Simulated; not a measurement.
# CH2O2: harmonic frequencies at the relaxed geometry

Wanted for CH2O2: harmonic frequencies at the relaxed geometry. SMILES: OC=O.

Program: an electronic-structure code, driven from Python. Level of theory: PBE/cc-pVDZ. These are calculated values, not measurements.

## (1) The structure

Bond lengths: O1–C2 1.342 Å, C2–O3 1.216 Å, O1–H4 0.980 Å, C2–H5 1.100 Å. Angles: O1–C2–O3 121.8°, O1–C2–H5 111.5°, O3–C2–H5 126.7°, C2–O1–H4 104.3°.

The script holds or builds the structure itself.

## (2) The script

Input file ch2o2_freq.py:

```python
"""Harmonic frequencies of CH2O2 at its relaxed geometry."""

import warnings

import dft as az
import numpy as np
from rdkit import Chem
from rdkit.Chem import AllChem

warnings.simplefilter("ignore", az.DeckWarning)

# start geometry from RDKit
rd = Chem.AddHs(Chem.MolFromSmiles("OC=O"))
AllChem.EmbedMolecule(rd, randomSeed=107)
AllChem.UFFOptimizeMolecule(rd)
geometry = az.Crystal.molecule()
for atom, xyz in zip(rd.GetAtoms(), rd.GetConformer().GetPositions()):
    geometry = geometry.atom(atom.GetSymbol(), xyz.round(5).tolist())

calculation = geometry.calculation().basis(gaussian="cc-pVDZ").functional("pbe")
symbols = [site.symbol for site in geometry.cartesian_sites]
start = np.array([site.position_ang for site in geometry.cartesian_sites], dtype=float)
summary = calculation.relax(force_tolerance=0.003).run(threads=1, backend="cpu").report
end = np.array(summary["positions_ang"])

print("final positions (A) and the move of each atom")
for symbol, xyz, old in zip(symbols, end, start):
    print(f"{symbol:2s} {xyz[0]:10.5f} {xyz[1]:10.5f} {xyz[2]:10.5f}   {np.linalg.norm(xyz - old):7.4f}")

# frequencies need a stationary point, so they are taken at the relaxed geometry
minimum = az.Crystal.molecule()
for symbol, place in zip(symbols, end):
    minimum = minimum.atom(symbol, place.tolist())
vibrating = (
    minimum.calculation()
    .basis(gaussian="cc-pVDZ")
    .functional("pbe")
    .phonons(temperatures=(200, 600, 100))
)
vib = vibrating.run(threads=1, backend="cpu").report["vibrations"]
sums = vib["harmonic_sums"]
modes = [m["omega_inv_cm"] for m in sums["modes_at_gamma"] if m["rigid_motion"] == "no"]
print("frequencies (1/cm):", " ".join(f"{w:.0f}" for w in modes))
print("imaginary modes:", sum(w < 0 for w in modes), " zero-point energy:", round(sums["zero_point_energy_ev"], 4), "eV")
print("T (K)   F_vib (eV)   S_vib (meV/K)   C_vib (meV/K)")
for row in zip(sums["temperatures_k"], sums["vibrational_free_energy_ev"], vib["entropy_ev_per_k"], vib["heat_capacity_ev_per_k"]):
    print(f"{row[0]:6.1f} {row[1]:11.4f} {1000 * row[2]:13.4f} {1000 * row[3]:15.4f}")
```

## (3) What the engine is handed

The engine receives this input (first run):

```yaml
crystal:
  periodic: [false, false, false]
  atoms:
    - { symbol: O, position_ang: [0.82392, -0.47807, -0.37577] }
    - { symbol: C, position_ang: [-0.45503, -0.0678, -0.01704] }
    - { symbol: O, position_ang: [-0.69937, 1.15113, 0.18129] }
    - { symbol: H, position_ang: [1.57416, 0.19433, -0.4823] }
    - { symbol: H, position_ang: [-1.24367, -0.79959, 0.0921] }
basis:
  gaussian:
    orbitals: cc-pVDZ
hamiltonian:
  xc: pbe
relax:
  f_tol: 0.003
```

## (4) Launch

Run with:

```
python ch2o2_freq.py
```

Q: Predict the main results. Wanted: moves of the relaxation of run 1; energy gained in run 1; last largest force component of run 1; highest frequency; imaginary modes; zero-point energy.

**Answer**, as computed:

| quantity | value |
| --- | --- |
| runs compared | 2 |
| moves of the relaxation of run 1 | 6 |
| energy gained in run 1 | 0.464 eV |
| last largest force component of run 1 | 0.0009 eV/Å |
| highest frequency | 3546 cm⁻¹ |
| imaginary modes | 0 |
| zero-point energy | 0.887 eV |

What this shows: The relaxed geometry gives a rotational constant A of 76150 MHz for the commonest isotopes; measured is 77512.2 MHz (a printed reference work, monograph), a miss of -1.8 %. Ground-state constants hold zero-point motion. Run 1: After 6 moves the largest shift is 0.181 Å, of atom 4 (H). All frequencies are real, so the geometry is a minimum. The values are harmonic; measured fundamentals also hold anharmonic shifts, mostly downward for stretches. The frequencies are harmonic and unscaled, in a modest basis. The result belongs to the one conformer reached from this start, and soft torsions count as harmonic oscillators.

**Sources of the measured values.**

The thermochemical, structural and electrical data below are compiled values for the gas; the vibrational bands come from ices.

The formation enthalpy from the elements at 298 K is −378.6 kJ/mol [1], and another reference work gives a standard gas-phase value of −378.7 kJ/mol [3]. At 0 K the values are −371.6 kJ/mol [1] and −371.4 kJ/mol [2]. The 0 K pair is the simpler target, but a static atomisation energy must first be lowered by the molecule's zero-point energy, roughly 90 kJ/mol. A compiled atomisation enthalpy of 481.4 kcal/mol [11] rests on an old heat of formation and lies about 4 kcal/mol below the modern 298 K value, so it should not serve as a benchmark.

The proton affinity is 742.0 kJ/mol [7]; the carbonyl oxygen is the favoured site of protonation. The first ionisation energy is 11.33 eV [4], which matches the known adiabatic threshold; a vertical calculation should come out higher.

The dipole moment is 1.41 D [10]. This is the size known for the more stable conformer, whose hydroxyl hydrogen points towards the carbonyl oxygen. The other conformer has a dipole more than twice as large, so the conformer must be checked before comparing.

Rotational spectroscopy gives A = 77512.23 MHz, B = 12055.1 MHz and C = 10416.15 MHz in the A-reduction [6]. A separate ground-state value, A₀ = 2.58548 cm⁻¹ [5], agrees with the first of these to within about 2 MHz.

An older structure, derived from the spectra of several isotopic species, has bond lengths of 1.202 Å for C=O, 1.343 Å for C–O, 1.097 Å for C–H and 0.972 Å for O–H [5]. The angles are 124.9° for O–C=O, 124.1° for H–C=O and 106.3° for C–O–H [5]. Disagreements of a few thousandths of an ångström with a computed equilibrium geometry carry little weight.

The vibrational bands are a guide to assignment rather than a test of free-molecule frequencies. In CO or CO₂ ice containing about 10% HCOOH, infrared transmission shows a C–O stretch at 1154 cm⁻¹, assigned to the monomer and strongest in CO₂ [8]. In a 1:1 ice with water at 15 K, the C–O stretch is placed at 1211 cm⁻¹ [9]. The first is the closer to the free molecule, where this mode lies near 1100 cm⁻¹; hydrogen bonding to water probably accounts for much of the difference.

The same water ice gives the C=O stretch at 1685 cm⁻¹, the C–H stretch at 2932 cm⁻¹ and a C–H bend at 1067 cm⁻¹ [9]. The C=O band overlaps the water bend and lies well below its usual gas-phase position, by roughly 90 cm⁻¹. A further band at 1380 cm⁻¹ is labelled an OH/CH stretch [9], though at that wavenumber it can only be a bending mode.

Sources

[1] a printed reference work, on atmospheric reaction rates and gas-phase formation enthalpies
[2] a printed reference work, on standard thermodynamic properties of substances
[3] a printed reference work, on standard thermodynamic properties of chemical substances
[4] a printed reference work, on gas-phase proton affinities and ionisation energies
[5] a printed reference work, on rotational constants and structures of polyatomic molecules
[6] a printed reference work, on rotational and centrifugal distortion constants of asymmetric rotors
[7] a printed reference work, on gas-phase proton affinities of small molecules
[8] "Infrared spectroscopy of HCOOH in interstellar ice analogues" (2007, arXiv:0705.0002)
[9] "Processing of formic acid-containing ice by heavy and energetic cosmic ray analogues" (2014, arXiv:1411.1991)
[10] a printed reference work, on gas-phase electric dipole moments of small molecules
[11] a printed reference work, on atomization energies and formation heats of organic molecules

From a printed reference work, monograph, for the gas of CH2O2: rotational constant 77512.2 MHz.

Run times: 3 timed runs behind this (inputs of 5 atoms) took 6.7 to 24 s of wall time each, on one thread of Arm Neoverse V1. The hosts were shared with other jobs. The program was a development build.
